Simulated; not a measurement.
# BF3 (SMILES FB(F)F): B3LYP/aug-cc-pVDZ

What is the vertical ionisation energy of BF3 at B3LYP/aug-cc-pVDZ? 

The results are computed with an electronic-structure code.

37 further runs of the same task are left out: 1 that didn't finish, 36 set aside as unsound or not needed.

**What is known from experiment.**

Boron trifluoride is a planar molecule of $D_{3h}$ symmetry. A compiled B–F distance, obtained from electron diffraction and infrared data, is $1.313$ Å [8].

Compiled vibrational fundamentals for the isotopologue $^{10}$BF$_3$ are $888\ \mathrm{cm^{-1}}$ for $\nu_1$ ($A_1'$), $718\ \mathrm{cm^{-1}}$ for $\nu_2$ ($A_2''$), $1505\ \mathrm{cm^{-1}}$ for $\nu_3$ ($E'$) and $482\ \mathrm{cm^{-1}}$ for $\nu_4$ ($E'$) [6]. In absolute terms the boron mass matters most for $\nu_3$, which lies some $50\ \mathrm{cm^{-1}}$ lower in the more abundant $^{11}$BF$_3$, whereas $\nu_1$ leaves the boron atom at rest and is almost unaffected. Compared with a static calculation, vibrational averaging lengthens the bond by a few thousandths of an ångström, and anharmonicity places the fundamentals about 1–2 % below the harmonic wavenumbers.

The compiled enthalpy of formation of the gas from the elements is $-271.082\ \mathrm{kcal\,mol^{-1}}$ at 0 K [1] and $-1135.95 \pm 0.8\ \mathrm{kJ\,mol^{-1}}$ at 298.15 K [2]. The standard molar entropy of the gas at 298.15 K is given as $254.12\ \mathrm{J\,mol^{-1}\,K^{-1}}$ [5].

Compiled ionisation energies from ultraviolet photoelectron spectroscopy cover four bands. The first, assigned to $1a_2'$, has an adiabatic energy of $15.57 \pm 0.02$ eV and a vertical energy of $15.95 \pm 0.02$ eV [4]. In the same order, the values are $16.30 \pm 0.01$ and $16.67 \pm 0.01$ eV for $1e''$, $16.92 \pm 0.01$ and $17.14 \pm 0.01$ eV for $3e'$, and $18.98 \pm 0.01$ and $19.13 \pm 0.02$ eV for $1a_2''$ [4]. The assignment of the first three bands is disputed: another study gives them to $3e'$, $1a_2'$ and $1e''$, in that order [4]. The gap between adiabatic and vertical energies narrows from $0.38$ eV in the first band to $0.15$ eV in the last.

Vacuum-ultraviolet absorption was measured with synchrotron radiation on gas enriched in $^{10}$B, at pressures up to 101 kPa; the uncertainty of $\pm 0.25$ nm on each peak reflects the spectrometer resolution [3]. The absorption in this range is very weak. Peaks occur at $137.88$, $139.41$ and $140.76$ nm in one band, and at $154.56$, $157.37$ and $159.95$ nm in a second [3]. A third band has peaks at $193.97$, $195.59$, $197.04$, $198.62$, $200.16$, $201.70$ and $203.37$ nm, tentatively read as a vibrational series of a transition that changes the molecular symmetry [3]. Neighbouring peaks in this band are about $0.05$ eV apart; if the reading is right, they mark vibronic levels, and no single one gives the vertical excitation energy. At shorter wavelengths, earlier work quoted in the same paper found its longest-wavelength distinctive feature at 95 nm, with a peak cross section of 45 Mb [3].

The compiled average dipole polarizability of the ground state is $3.31 \times 10^{-24}\ \mathrm{cm^3}$ [7]. This is well above the usual electronic polarizability, about $2.4 \times 10^{-24}\ \mathrm{cm^3}$, and is unsuited to comparison with a purely electronic result.

Compiled nuclear magnetic resonance data give a $^{19}$F shift of $-131$ ppm relative to CFCl$_3$, a $^{11}$B shift of $10$ ppm relative to Et$_2$O·BF$_3$, and a one-bond $^{11}$B–$^{19}$F coupling of $15$ Hz [9].

Sources

[1] a printed reference work, on thermochemical data of barium, beryllium, bismuth, boron compounds
[2] a printed reference work, on standard thermochemical values of elements and compounds
[3] "High-resolution, vacuum-ultraviolet absorption spectrum of boron trifluoride" (2014, arXiv:1410.4737)
[4] a printed reference work, on ultraviolet photoelectron ionization energies of small molecules
[5] a printed reference work, on thermodynamic functions of common elements and compounds
[6] a printed reference work, on vibrational frequencies of planar XY3 molecules and ions
[7] a printed reference work, on average electric dipole polarizabilities of molecules
[8] a printed reference work, on gas-phase structures of small inorganic molecules
[9] a printed reference work, on NMR chemical shifts and coupling constants of heteronuclei

The runs below aren't set against these values.

**1. The molecule**

The species is BF3 (4 atoms), meant as a singlet with charge 0. SMILES: `FB(F)F`. The coordinates come from a PBE0-D4/def2-TZVP relaxation.

Bond lengths: F1–B2 1.311 Å, B2–F3 1.311 Å, B2–F4 1.311 Å. Angles: F1–B2–F3 120.0°, F1–B2–F4 120.0°, F3–B2–F4 120.0°.

**2. A single-point energy at B3LYP/aug-cc-pVDZ**

The input, in.yaml:

```yaml
crystal:
  periodic: [false, false, false]
  atoms:
    - {symbol: F, position_ang: [0.543870, 0.210740, 1.174280]}
    - {symbol: B, position_ang: [0.000020, -0.000000, 0.000010]}
    - {symbol: F, position_ang: [-0.265170, -1.223510, -0.389620]}
    - {symbol: F, position_ang: [-0.278730, 1.012770, -0.784660]}
basis:
  gaussian: {orbitals: aug-cc-pVDZ}
hamiltonian: {xc: {name: B3LYP}}
total_charge: 0
output: {orbitals: {seedname: orbitals}}
accuracy: high
```

Command:

```sh
$ dft run in.yaml --threads 1 --pin off --max-ram 3480MiB --events-out events.jsonl --progress --plain --runs-dir runs
```

Output:

```text
Warning: RAYON_NUM_THREADS=1 ignored (pool sized by the plan → 1); use --threads N
Functional definition: B3LYP
  name "B3LYP"
  parameter a0 = 0.2
  parameter ax = 0.72
  parameter ac = 0.81
  exchange = (1 - a0 - ax)*slater_x + ax*b88_x + a0*exact_x
  correlation = (1 - ac)*vwn_rpa_c + ac*lyp_c
1815 factors; integrals over basis functions are off by at most 3.4e-9 eV
mean field evaluation 1: about -8829.5614 eV, gradient 4.7e1 eV
mean field evaluation 2: about -8826.0283 eV, gradient 6.9e1 eV
mean field evaluation 4: about -8832.6903 eV, gradient 3.9e-1 eV
mean field evaluation 8: about -8832.6904 eV, gradient 4.7e-3 eV
mean field evaluation 16: about -8832.6904 eV, gradient 2.0e-7 eV
mean field -8832.69044897 eV, -324.5953869871 hartree, gradient 3.1e-8 eV, S^2 0.000000; 0 other end points of the search recorded, 0 dependent functions left out
reference -8832.69048950 eV, -324.5953884766 hartree; 16, 16 occupied and 76, 76 virtual orbitals, 1815 factors
Total energy: -8832.69048950 eV, -324.5953884766 hartree
```

Run time: 4.2 s. Hardware: 1 thread of Arm Neoverse V2, shared host; peak memory 0.26 GiB.

**3. The doublet cation**

The input, molecule.yaml:

```yaml
crystal:
  periodic: [false, false, false]
  atoms:
    - {symbol: F, position_ang: [0.543870, 0.210740, 1.174280]}
    - {symbol: B, position_ang: [0.000020, -0.000000, 0.000010]}
    - {symbol: F, position_ang: [-0.265170, -1.223510, -0.389620]}
    - {symbol: F, position_ang: [-0.278730, 1.012770, -0.784660]}
basis:
  gaussian: {orbitals: aug-cc-pVDZ}
total_charge: 1
magnetization: {spin_polarized: true, initial_magnetization: 1}
hamiltonian: {xc: {name: B3LYP}}
accuracy: high
output: {orbitals: {seedname: orbitals}}
```

Command:

```sh
$ dft run molecule.yaml --threads 1 --pin off --max-ram 3480MiB --events-out events.jsonl --progress --plain --runs-dir runs
```

Output, cut to the lines that bear on the results:

```text
Warning: RAYON_NUM_THREADS=1 ignored (pool sized by the plan → 1); use --threads N
[... 7 set-up lines as earlier in the session ...]
1815 factors; integrals over basis functions are off by at most 3.4e-9 eV
mean field evaluation 1: about -8811.6547 eV, gradient 4.5e1 eV
mean field evaluation 2: about -8807.2956 eV, gradient 6.0e1 eV
mean field evaluation 4: about -8817.3420 eV, gradient 6.0e-1 eV
mean field evaluation 8: about -8817.4284 eV, gradient 6.5e-2 eV
mean field evaluation 16: about -8817.4284 eV, gradient 1.0e-4 eV
mean field evaluation 32: about -8817.3611 eV, gradient 4.2e0 eV
mean field -8817.42843602 eV, -324.0345183562 hartree, gradient 8.2e-8 eV, S^2 0.755330; 2 other end points of the search recorded, 0 dependent functions left out
reference -8817.42847672 eV, -324.0345198519 hartree; 16, 15 occupied and 76, 77 virtual orbitals, 1815 factors
Total energy: -8817.42847672 eV, -324.0345198519 hartree
```

Run time: 8.1 s. Hardware: 1 thread of Arm Neoverse V2, shared host; peak memory 0.35 GiB.

**4. Summary of results**

Level: B3LYP/aug-cc-pVDZ.

| quantity | value |
| --- | --- |
| singlet BF3: total energy | -324.59539 Eh |
| singlet BF3: HOMO energy | -11.95 eV |
| singlet BF3: LUMO energy | -0.50 eV |
| singlet BF3: HOMO–LUMO gap | 11.46 eV |
| doublet cation: total energy | -324.03452 Eh |
| doublet cation: HOMO energy (highest over α and β) | -21.23 eV |
| doublet cation: LUMO energy (lowest over α and β) | -18.62 eV |
| doublet cation: ⟨S²⟩ | 0.755 |
| vertical ionisation energy (to the doublet cation) | 15.262 eV |

What this shows: The vertical ionisation energy comes to 15.26 eV (352 kcal/mol). The negative HOMO energy of the first species, 11.95 eV, lies 3.31 eV below that difference.
